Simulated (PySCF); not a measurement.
# CN (SMILES [C]#N): U-revPBE/cc-pVTZ

What is the vertical doublet–quartet gap of CN at U-revPBE/cc-pVTZ? 

The results are computed with PySCF 2.14.0.

3 further runs of the same task are left out: 3 set aside as unsound or not needed.

**What is known from experiment.**

**Q: What is the bond length?**
A: Reference works give 1.1718 Å for the gas-phase molecule in its ²Σ ground state [1, 2]. This is the equilibrium separation, derived from molecular spectroscopy [1].

**Q: Where does the C–N stretch lie?**
A: The compiled harmonic wavenumber of gaseous ¹²C¹⁴N is 2068.705 cm⁻¹ [1], the value to set beside a harmonic calculation. Anharmonicity lowers the observed fundamental by roughly 26 cm⁻¹. A gas-phase fundamental of 2046.16 cm⁻¹, quoted from earlier work [4], lies only 22.5 cm⁻¹ below the harmonic value and so appears about 4 cm⁻¹ too high. In solid argon, infrared spectra place the band at 2044.4 cm⁻¹ [3, 4], and that of ¹³CN at 2002.2 cm⁻¹ [4]. These are fundamentals of the trapped radical, which the matrix may shift slightly from the gas.

**Q: What is known of electronic excitation, ionisation and electron attachment?**
A: Laser-induced fluorescence in acetonitrile or methane/nitrogen plasmas excites the B ²Σ⁺ ← X ²Σ⁺ transition at 387 nm [7]; this is a pump wavelength, not a measured absorption maximum. The compiled first ionisation energy is 14 eV [11], a rounded value. For the electron affinity, reference works give 3.82 eV [5] and 3.862 eV [6]; the second agrees with the accepted value, while the first is older and slightly low.

**Q: How strong is the bond, and what is the enthalpy of formation?**
A: The compiled dissociation energy D₀ is 755.6 kJ/mol [10], roughly 10 kJ/mol above the value now accepted. Compiled enthalpies of formation of the gas are 423 ± 4 kJ/mol [8] and, at 0 K, 456 ± 12 kJ/mol [9]. Both are old values, lying on either side of the roughly 440 kJ/mol now accepted, and the difference between them is far too large to come from temperature. None of these three energies is suited to a fine test.

Sources

[1] a printed reference work, on spectroscopic constants of diatomic molecules
[2] a printed reference work, on bond properties of heteronuclear diatomic molecules
[3] "Cyanides, Isocyanides, and Hydrides of Zn, Cd and Hg from Metal Atom and HCN Reactions: Matrix Infrared Spectra and Electronic Structure Calculations" (2021, doi:10.1002/cphc.202100011)
[4] "(Noble Gas) n ‐NC+ Molecular Ions in Noble Gas Matrices: Matrix Infrared Spectra and Electronic Structure Calculations" (2021, doi:10.1002/chem.202103142)
[5] a printed reference work, on molecular dipole moments, polarizabilities and electron affinities
[6] a printed reference work, on electron affinities and ionization of atoms and molecules
[7] a printed reference work, on laser-induced fluorescence detection of plasma species
[8] a printed reference work, on thermochemical and electrochemical data tables
[9] a printed reference work, on standard thermodynamic properties of substances
[10] a printed reference work, on spatial-energy parameters and molecular dissociation energies
[11] a printed reference work, on molecular orbital description of homonuclear diatomic molecules

The runs below aren't set against these values.

**1. The molecule**

CN has 2 atoms, charge 0, and is taken as a doublet. As SMILES, `[C]#N`. Geometry: relaxed at PBE0-D4/def2-TZVP.

Bond lengths: C1–N2 1.160 Å.

**2. The energy at U-revPBE/cc-pVTZ**

geometry.xyz reads:

```xyz
2
CN
C      0.495600    -0.160400     0.255200
N     -0.495600     0.160400    -0.255200
```

calc.py reads:

```python
from pyscf import gto, dft

mol = gto.M(
    atom='geometry.xyz',
    max_memory=1860,
    verbose=3,
    charge=0,
    spin=1,
    basis='cc-pvtz',
)

ks = dft.UKS(mol, xc='revpbe')
ks.conv_tol = 1e-10
ks.grids.level = 5
ks.kernel()
if not ks.converged:
    ks = ks.newton().run(ks.mo_coeff, ks.mo_occ)

e_final = ks.e_tot
print(f'total energy: {e_final:.8f} hartree')
```

Command:

```sh
$ OMP_NUM_THREADS=1 python calc.py
```

Log:

```text
converged SCF energy = -92.7296602559397  <S^2> = 0.75584745  2S+1 = 2.0058389
total energy: -92.72966026 hartree
```

Wall time 5.1 s (1 thread of Arm Neoverse V2, shared host); peak memory 0.29 GiB.

**3. The quartet, same level**

run.py reads:

```python
from pyscf import gto, dft

molecule = gto.Mole()
molecule.atom = [
    ('C', (0.495600, -0.160400, 0.255200)),
    ('N', (-0.495600, 0.160400, -0.255200)),
]
molecule.verbose = 4
molecule.max_memory = 1860
molecule.charge = 0
molecule.basis = 'cc-pvtz'
molecule.spin = 3
molecule.build()

mf = dft.UKS(molecule, xc='revpbe')
mf.conv_tol = 1e-10
mf.grids.level = 5
mf.kernel()
if not mf.converged:
    mf = mf.newton().run(mf.mo_coeff, mf.mo_occ)

etot = mf.e_tot
print(f'total energy: {etot:.8f} hartree')
```

Command:

```sh
$ OMP_NUM_THREADS=1 python run.py
```

Log:

```text
PySCF version 2.14.0

[INPUT] num. atoms = 2
[INPUT] num. electrons = 13
[INPUT] charge = 0
[INPUT] spin (= nelec alpha-beta = 2S) = 3
[INPUT] symmetry False subgroup None
[INPUT] Mole.unit = angstrom
[INPUT] Symbol           X                Y                Z      unit          X                Y                Z       unit  Magmom
[INPUT]  1 C      0.495600000000  -0.160400000000   0.255200000000 AA    0.936548267334  -0.303112070380   0.482258106989 Bohr   0.0
[INPUT]  2 N     -0.495600000000   0.160400000000  -0.255200000000 AA   -0.936548267334   0.303112070380  -0.482258106989 Bohr   0.0

nuclear repulsion = 19.1577415813587
number of shells = 18
number of NR pGTOs = 84
number of NR cGTOs = 60
basis = cc-pvtz
ecp = {}

******** <class 'pyscf.dft.uks.UKS'> ********
method = UKS
initial guess = minao
damping factor = 0
level_shift factor = 0
DIIS = <class 'pyscf.scf.diis.CDIIS'>
diis_start_cycle = 1
diis_space = 8
diis_damp = 0
SCF conv_tol = 1e-10
SCF conv_tol_grad = None
SCF max_cycles = 50
direct_scf = True
direct_scf_tol = 1e-13
number electrons alpha = 8  beta = 5
XC library pyscf.dft.libxc version 7.0.0
    S. Lehtola, C. Steigemann, M. J.T. Oliveira, and M. A.L. Marques.,  SoftwareX 7, 1–5 (2018)
XC functionals = revpbe
    Y. Zhang and W. Yang.,  Phys. Rev. Lett. 80, 890 (1998)
    J. P. Perdew, K. Burke, and M. Ernzerhof.,  Phys. Rev. Lett. 77, 3865 (1996)
    J. P. Perdew, K. Burke, and M. Ernzerhof.,  Phys. Rev. Lett. 78, 1396 (1997)
radial grids:
    Treutler-Ahlrichs [JCP 102, 346 (1995); DOI:10.1063/1.469408] (M4) radial grids

becke partition: Becke, JCP 88, 2547 (1988); DOI:10.1063/1.454033
pruning grids: <function nwchem_prune>
grids dens level: 5
symmetrized grids: False
atomic radii adjust function: <function treutler_atomic_radii_adjust>
small_rho_cutoff = 0
Set gradient conv threshold to 1e-05
tot grids = 85096
init E= -92.8850658696187

[... the frontier-level lines of each cycle are left out ...]
[... 1 line left out ...]
[... 1 line left out ...]
[... 5 lines left out ...]
[... 5 lines left out ...]
[... 5 lines left out ...]
[... 5 lines left out ...]
[... 5 lines left out ...]
[... 5 lines left out ...]
[... 5 lines left out ...]
[... 5 lines left out ...]
[... 5 lines left out ...]
[... 5 lines left out ...]
[... 5 lines left out ...]
[... 5 lines left out ...]
[... 5 lines left out ...]
[... 5 lines left out ...]
[... 5 lines left out ...]

cycle= 16 E= -92.4883241849073  delta_E= -0.000424  |g|= 0.0115  |ddm|= 0.0488


cycle= 17 E= -92.4883915267494  delta_E= -6.73e-05  |g|= 0.000891  |ddm|= 0.00938


cycle= 18 E= -92.4883919855694  delta_E= -4.59e-07  |g|= 0.000507  |ddm|= 0.0014


cycle= 19 E= -92.4883921468861  delta_E= -1.61e-07  |g|= 0.000107  |ddm|= 0.000681


cycle= 20 E= -92.488392154611  delta_E= -7.72e-09  |g|= 4.56e-05  |ddm|= 0.000157


cycle= 21 E= -92.488392156035  delta_E= -1.42e-09  |g|= 1.19e-05  |ddm|= 5.96e-05


cycle= 22 E= -92.4883921561622  delta_E= -1.27e-10  |g|= 4.53e-06  |ddm|= 2.23e-05


cycle= 23 E= -92.4883921561725  delta_E= -1.03e-11  |g|= 2.34e-07  |ddm|= 4.54e-06


Extra cycle  E= -92.4883921561726  delta_E= -1.85e-13  |g|= 2.51e-07  |ddm|= 1.45e-06
converged SCF energy = -92.4883921561726  <S^2> = 3.7563787  2S+1 = 4.0031881
total energy: -92.48839216 hartree
```

Wall time 9.3 s (1 thread of Arm Neoverse V2, shared host); peak memory 0.29 GiB.

**4. Summary of results**

Level: U-revPBE/cc-pVTZ.

```
                                        quantity         value
                           doublet: total energy  -92.72966 Eh
                          doublet: dipole moment        1.10 D
     doublet: HOMO energy (highest over α and β)      -9.31 eV
      doublet: LUMO energy (lowest over α and β)      -7.45 eV
                                   doublet: ⟨S²⟩         0.756
                           quartet: total energy  -92.48839 Eh
                          quartet: dipole moment        0.86 D
     quartet: HOMO energy (highest over α and β)      -2.83 eV
                                   quartet: ⟨S²⟩         3.756
vertical energy of the quartet above the doublet      6.565 eV
```

In words: At this shape the quartet lies 6.57 eV (151 kcal/mol) above the doublet.
